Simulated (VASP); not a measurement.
# KCl (Sylvite) (Fm-3m) in VASP: notebook, part 2 of 2

VASP 6.6.1.

## Step 3: Relaxation of cell and atoms, BLYP+D3(BJ)

This run uses another cell than the first one, of 31.15 Å³/atom, 1.041 times its volume.

Input file INCAR:

```
SYSTEM = KCl
PREC     = Accurate       ! precision mode
ENCUT    = 600            ! plane-wave cutoff, eV
EDIFF    = 1E-6           ! SCF threshold, eV
ISMEAR   = 0              ! smearing method
SIGMA    = 0.02           ! smearing width, eV
LREAL    = .FALSE.        ! projectors in reciprocal space
LASPH    = .TRUE.         ! aspherical terms in the spheres
NELM     = 100            ! most SCF steps
ALGO     = Normal         ! electronic algorithm
ISIF     = 3              ! what is computed and relaxed
LWAVE    = .FALSE.        ! write WAVECAR
LCHARG   = .FALSE.        ! write CHGCAR
GGA      = B5             ! functional
ALDAX    = 1.0          
AGGAX    = 1.0          
AGGAC    = 1.0          
ALDAC    = 0.0          
IVDW     = 12             ! dispersion correction
VDW_S6   = 1.0          
VDW_S8   = 2.6996       
VDW_A1   = 0.4298       
VDW_A2   = 4.2359       
IBRION   = 2              ! ionic algorithm
NSW      = 80             ! ionic steps
EDIFFG   = -0.005         ! ionic threshold
```

Input file KPOINTS:

```
Automatic mesh
0
G
  6 6 6
  0 0 0
```

Input file POSCAR:

```
KCl
1.0
    0.0000000000      3.1464700000      3.1464700000
    3.1464700000      0.0000000000      3.1464700000
    3.1464700000      3.1464700000      0.0000000000
K Cl
1 1
Direct
    0.0000000000      0.0000000000      0.0000000000
    0.5000000000      0.5000000000      0.5000000000
```

Potentials or basis: VASP PAW PBE potentials, release 64 (K_sv, Cl).

On the command line:

```bash
> cat potpaw_PBE.64/K_sv/POTCAR potpaw_PBE.64/Cl/POTCAR > POTCAR
> mpirun -np 1 vasp_std > vasp.out
```

OUTCAR:

```text
SYSTEM = KCl
   PREC = Accurate
   ENCUT = 600
   EDIFF = 1E-6
   ISMEAR = 0
   LREAL = .FALSE.
   LASPH = .TRUE.
   NELM = 100
   ISIF = 3
   GGA = B5
   IVDW = 12
   IBRION = 2
   NSW = 80
   EDIFFG = -0.005
 IVDW          = 12

 ion  position               nearest neighbor table
   1  0.000  0.000  0.000-   2 3.15   2 3.15   2 3.15   2 3.15   2 3.15   2 3.15
   2  0.500  0.500  0.500-   1 3.15   1 3.15   1 3.15   1 3.15   1 3.15   1 3.15

  LATTYP: Found a face centered cubic cell.
 ALAT       =     6.2929400000

  Lattice vectors:

 A1 = (   0.0000000000,   3.1464700000,   3.1464700000)
 A2 = (   3.1464700000,   0.0000000000,   3.1464700000)
 A3 = (   3.1464700000,   3.1464700000,   0.0000000000)

Analysis of symmetry for initial positions (statically):
=====================================================================
 Subroutine PRICEL returns:
 Original cell was already a primitive cell.

 Routine SETGRP: Setting up the symmetry group for a
 face centered cubic supercell.

 Subroutine GETGRP returns: Found 48 space group operations
 (whereof 48 operations were pure point group operations)
 out of a pool of 48 trial point group operations.

The static configuration has the point symmetry O_h .

Analysis of symmetry for dynamics (positions and initial velocities):
=====================================================================
 Subroutine PRICEL returns:
 Original cell was already a primitive cell.

 Routine SETGRP: Setting up the symmetry group for a
 face centered cubic supercell.

 Subroutine GETGRP returns: Found 48 space group operations
 (whereof 48 operations were pure point group operations)
 out of a pool of 48 trial point group operations.

The dynamic configuration has the point symmetry O_h .

 Subroutine INISYM returns: Found 48 space group operations
 (whereof 48 operations are pure point group operations),
 and found     1 'primitive' translations

----------------------------------------------------------------------------------------

                                     Primitive cell

  volume of cell :      62.3018

  direct lattice vectors                    reciprocal lattice vectors
     0.000000000  3.146470000  3.146470000    -0.158908237  0.158908237  0.158908237
     3.146470000  0.000000000  3.146470000     0.158908237 -0.158908237  0.158908237
     3.146470000  3.146470000  0.000000000     0.158908237  0.158908237 -0.158908237

  length of vectors
     4.449780548  4.449780548  4.449780548     0.275237140  0.275237140  0.275237140

  position of ions in fractional coordinates (direct lattice)
     0.000000000  0.000000000  0.000000000
     0.500000000  0.500000000  0.500000000

  ion indices of the primitive-cell ions
   primitive index   ion index
                 1           1
                 2           2

----------------------------------------------------------------------------------------

 KPOINTS: Automatic mesh

Automatic generation of k-mesh.
 Grid dimensions read from file:
 generate k-points for:    6    6    6

 Generating k-lattice:

  Cartesian coordinates                     Fractional coordinates (reciprocal lattice)
    -0.026484706  0.026484706  0.026484706     0.166666667  0.000000000  0.000000000
     0.026484706 -0.026484706  0.026484706     0.000000000  0.166666667  0.000000000
     0.026484706  0.026484706 -0.026484706     0.000000000  0.000000000  0.166666667

  Length of vectors
     0.045872857  0.045872857  0.045872857

  Shift w.r.t. Gamma in fractional coordinates (k-lattice)
     0.000000000  0.000000000  0.000000000

 Subroutine IBZKPT returns following result:
 ===========================================

 Found     16 irreducible k-points:

 Following reciprocal coordinates:
            Coordinates               Weight
  0.000000  0.000000  0.000000      1.000000
  0.166667  0.000000  0.000000      8.000000
  0.333333  0.000000  0.000000      8.000000
  0.500000  0.000000  0.000000      4.000000
  0.166667  0.166667  0.000000      6.000000
  0.333333  0.166667  0.000000     24.000000
[... 8 lines left out ...]
 -0.333333  0.333333  0.166667     24.000000
 -0.333333  0.500000  0.166667     12.000000
   k-points           NKPTS =     16   k-points in BZ     NKDIM =     16   number of bands    NBANDS=     12
   number of dos      NEDOS =    301   number of ions     NIONS =      2
   total plane-waves  NPLWV =  46656
   dimension x,y,z NGX =    36 NGY =   36 NGZ =   36
   dimension x,y,z NGXF=    72 NGYF=   72 NGZF=   72
   ions per type =               1   1
   NGX,Y,Z   is equivalent  to a cutoff of  13.45, 13.45, 13.45 a.u.
   NGXF,Y,Z  is equivalent  to a cutoff of  26.90, 26.90, 26.90 a.u.
 SYSTEM =  KCl
   PREC   = accura    normal or accurate (medium, high low for compatibility)
   ISTART =      0    job   : 0-new  1-cont  2-samecut
   ICHARG =      2    charge: 1-file 2-atom 10-const
   ISPIN  =      1    spin polarized calculation?
   LNONCOLLINEAR =      F non collinear calculations
   LSORBIT =      F    spin-orbit coupling
   LASPH  =      T    aspherical Exc in radial PAW
   ENCUT  =  600.0 eV  44.10 Ry    6.64 a.u.   8.89  8.89  8.89*2*pi/ulx,y,z
   NELM   =    100;   NELMIN=  2; NELMDL= -5     # of ELM steps
   EDIFF  = 0.1E-05   stopping-criterion for ELM
   LREAL  =      F    real-space projection
   EDIFFG = -.5E-02   stopping-criterion for IOM
   NSW    =     80    number of steps for IOM
   IBRION =      2    ionic relax: 0-MD 1-quasi-New 2-CG
   NFREE  =      1    steps in history (QN), initial steepest desc. (CG)
   ISIF   =      3    stress and relaxation
   ISYM   =      2    0-nonsym 1-usesym 2-fastsym
   POTIM  = 0.5000    time-step for ionic-motion
   TEBEG  =    0.0;   TEEND  =   0.0 temperature during run
   PSTRESS=    0.0 pullay stress
   NELECT =      16.0000    total number of electrons
   NUPDOWN=      -1.0000    fix difference up-down
   EMIN   =  10.00;   EMAX   =-10.00  energy-range for DOS
   EFERMI =   0.00;   METHOD = LEGACY
   ISMEAR =     0;   SIGMA  =   0.02  broadening in eV -4-tet -1-fermi 0-gaus
   EFERMI_NEDOS =   21; number of points for ismear=-14 and -15
   IALGO  =     38    algorithm
   IMIX   =      4    mixing-type and parameters
     AMIX     =   0.40;   BMIX     =  1.00
     AMIX_MAG =   1.60;   BMIX_MAG =  1.00
  volume/ion in A,a.u.               =      31.15       210.22
  Fermi-wavevector in a.u.,A,eV,Ry     =   1.040594  1.966437 14.732871  1.082835
  Thomas-Fermi vector in A             =   2.175177
   LORBIT       =      0    0 simple, 1 ext, 2 COOP (PROOUT), +10 PAW based schemes
   GGA     = B5    functional components
   LHFCALC =     F    Hartree Fock is set to
   AEXX    =    0.0000 exact exchange contribution
   IVDW    =    12    specifies the selected vdW correction
   LEPSILON=     F    determine dielectric tensor
   LRPA    =     F    only Hartree local field effects (RPA)
 conjugate gradient relaxation of ions
 non-spin polarized calculation
 Gauss-broadening in eV      SIGMA  =   0.02
  energy-cutoff  :      600.00
  volume of cell :       62.30
 maximum number of plane-waves:      2092
   NGX = 17   NGY = 17   NGZ = 17

--------------------------------------- Ionic step        1  -------------------------------------------

 number of electron      16.0000001 magnetization

 Free energy of the ion-electron system (eV)
  ---------------------------------------------------
  ext. energy  EPLUGINS =         0.00000000
  ---------------------------------------------------
  free energy    TOTEN  =        -6.43665651 eV

  energy without entropy =       -6.43665651  energy(sigma->0) =       -6.43665651

------------------------ aborting loop because EDIFF is reached ----------------------------------------

 Edisp (eV)   -0.90070

 E8    (eV) :    -0.6748

  FORCE on cell =-STRESS in cart. coord.  units (eV):
  Direction    XX          YY          ZZ          XY          YZ          ZX
  --------------------------------------------------------------------------------------
  -------------------------------------------------------------------------------------
  Total      -0.27043    -0.27043    -0.27043     0.00000    -0.00000     0.00000
  in kB      -6.95449    -6.95449    -6.95449     0.00000    -0.00000     0.00000
  external pressure =       -6.95 kB  Pullay stress =        0.00 kB
[... 101 lines left out ...]
  energy  without entropy=       -7.3417641099  energy(sigma->0) =       -7.34176411

--------------------------------------- Ionic step        4  -------------------------------------------

 number of electron      16.0000002 magnetization

 Free energy of the ion-electron system (eV)
  ---------------------------------------------------
  ext. energy  EPLUGINS =         0.00000000
  ---------------------------------------------------
  free energy    TOTEN  =        -6.40984326 eV

  energy without entropy =       -6.40984326  energy(sigma->0) =       -6.40984326

 E-fermi :  -1.3124     XC(G=0):  -7.4176

 val. band max:       -1.4223688654   @ k =   0.0000   0.0000   0.0000
 cond. band min:       3.8937193261   @ k =   0.0000   0.0000   0.0000
 fundamental gap:      5.3160881915
 Fermi energy:        -1.3124236077

 k-point     1 :       0.0000    0.0000    0.0000
  band No.  band energies     occupation
      1     -28.5238      2.00000
      2     -13.5581      2.00000
      3     -12.0599      2.00000
      4     -12.0599      2.00000
      5     -12.0599      2.00000
      6      -1.4224      2.00000
      7      -1.4224      2.00000
      8      -1.4224      2.00000
      9       3.8937      0.00000
     10       6.8985      0.00000
     11       6.8985      0.00000
     12       6.8985      0.00000
[... 256 lines left out ...]
  FREE ENERGIE OF THE ION-ELECTRON SYSTEM (eV)
  ---------------------------------------------------
  free  energy   TOTEN  =        -7.3420891719 eV

  energy  without entropy=       -7.3420891719  energy(sigma->0) =       -7.34208917

 reached required accuracy - stopping structural energy minimisation
```

It took 43 s on 1 thread of Intel Xeon 6975P-C (Granite Rapids), shared host; peak memory 0.22 GiB.

What came out:

- Free energy: -7.3421 eV
- Relaxed volume: 30.06 Å³/atom
- Relaxed cell: a = 4.397 Å, b = 4.397 Å, c = 4.397 Å, α = 60.00°, β = 60.00°, γ = 60.00°
- Space group after relaxing (to 0.05 Å): Fm-3m (No. 225)
- Energy gained by relaxing: 2.4 meV/atom
- Ionic steps: 4
- Pressure after relaxing: 0.0 GPa
- Band gap on the k mesh: 5.32 eV, direct
- Dispersion energy per atom: -0.466 eV

Step by step:
| step | energy change (eV) | largest force (eV/Å) | pressure (GPa) | volume (Å³) |
| --- | --- | --- | --- | --- |
| 1 | 0.0000 | 0.0000 | -0.70 | 62.30 |
| 2 | -0.0038 | 0.0000 | -0.32 | 61.09 |
| 3 | -0.0044 | 0.0000 | 0.19 | 59.59 |
| 4 | -0.0047 | 0.0000 | 0.00 | 60.13 |

Final structure:
```
K Cl
1.0
     0.00000    3.10945    3.10945
     3.10945    0.00000    3.10945
     3.10945    3.10945    0.00000
K Cl
1 1
Direct
  0.00000 0.00000 0.00000
  0.50000 0.50000 0.50000
```

Levels at points of the mesh, in eV from the valence-band top:
| k point | band 5 | band 6 | band 7 | band 8 | band 9 | band 10 | band 11 | band 12 |
| --- | --- | --- | --- | --- | --- | --- | --- | --- |
| (0.00, 0.00, 0.00) | -10.64 | 0.00 | 0.00 | 0.00 | 5.32 | 8.32 | 8.32 | 8.32 |
| (0.50, 0.00, 0.00) | -10.36 | -1.12 | -0.36 | -0.36 | 7.75 | 8.74 | 10.53 | 10.53 |
| (0.50, 0.50, 0.00) | -10.70 | -0.67 | -0.23 | -0.23 | 6.50 | 8.43 | 10.21 | 10.37 |

Caveat: the PAW data sets were made with another functional, which shifts forces and pressure a little.

## Step 4: Against experiment

Step 2. Against the measured gap of KCl, 8.68 eV (a printed reference work, monograph), the calculated 5.33 eV is off by -3.35 eV. The value is that of BLYP+D3(BJ), without temperature or zero-point motion. Semilocal functionals fall short of measured gaps as a rule.
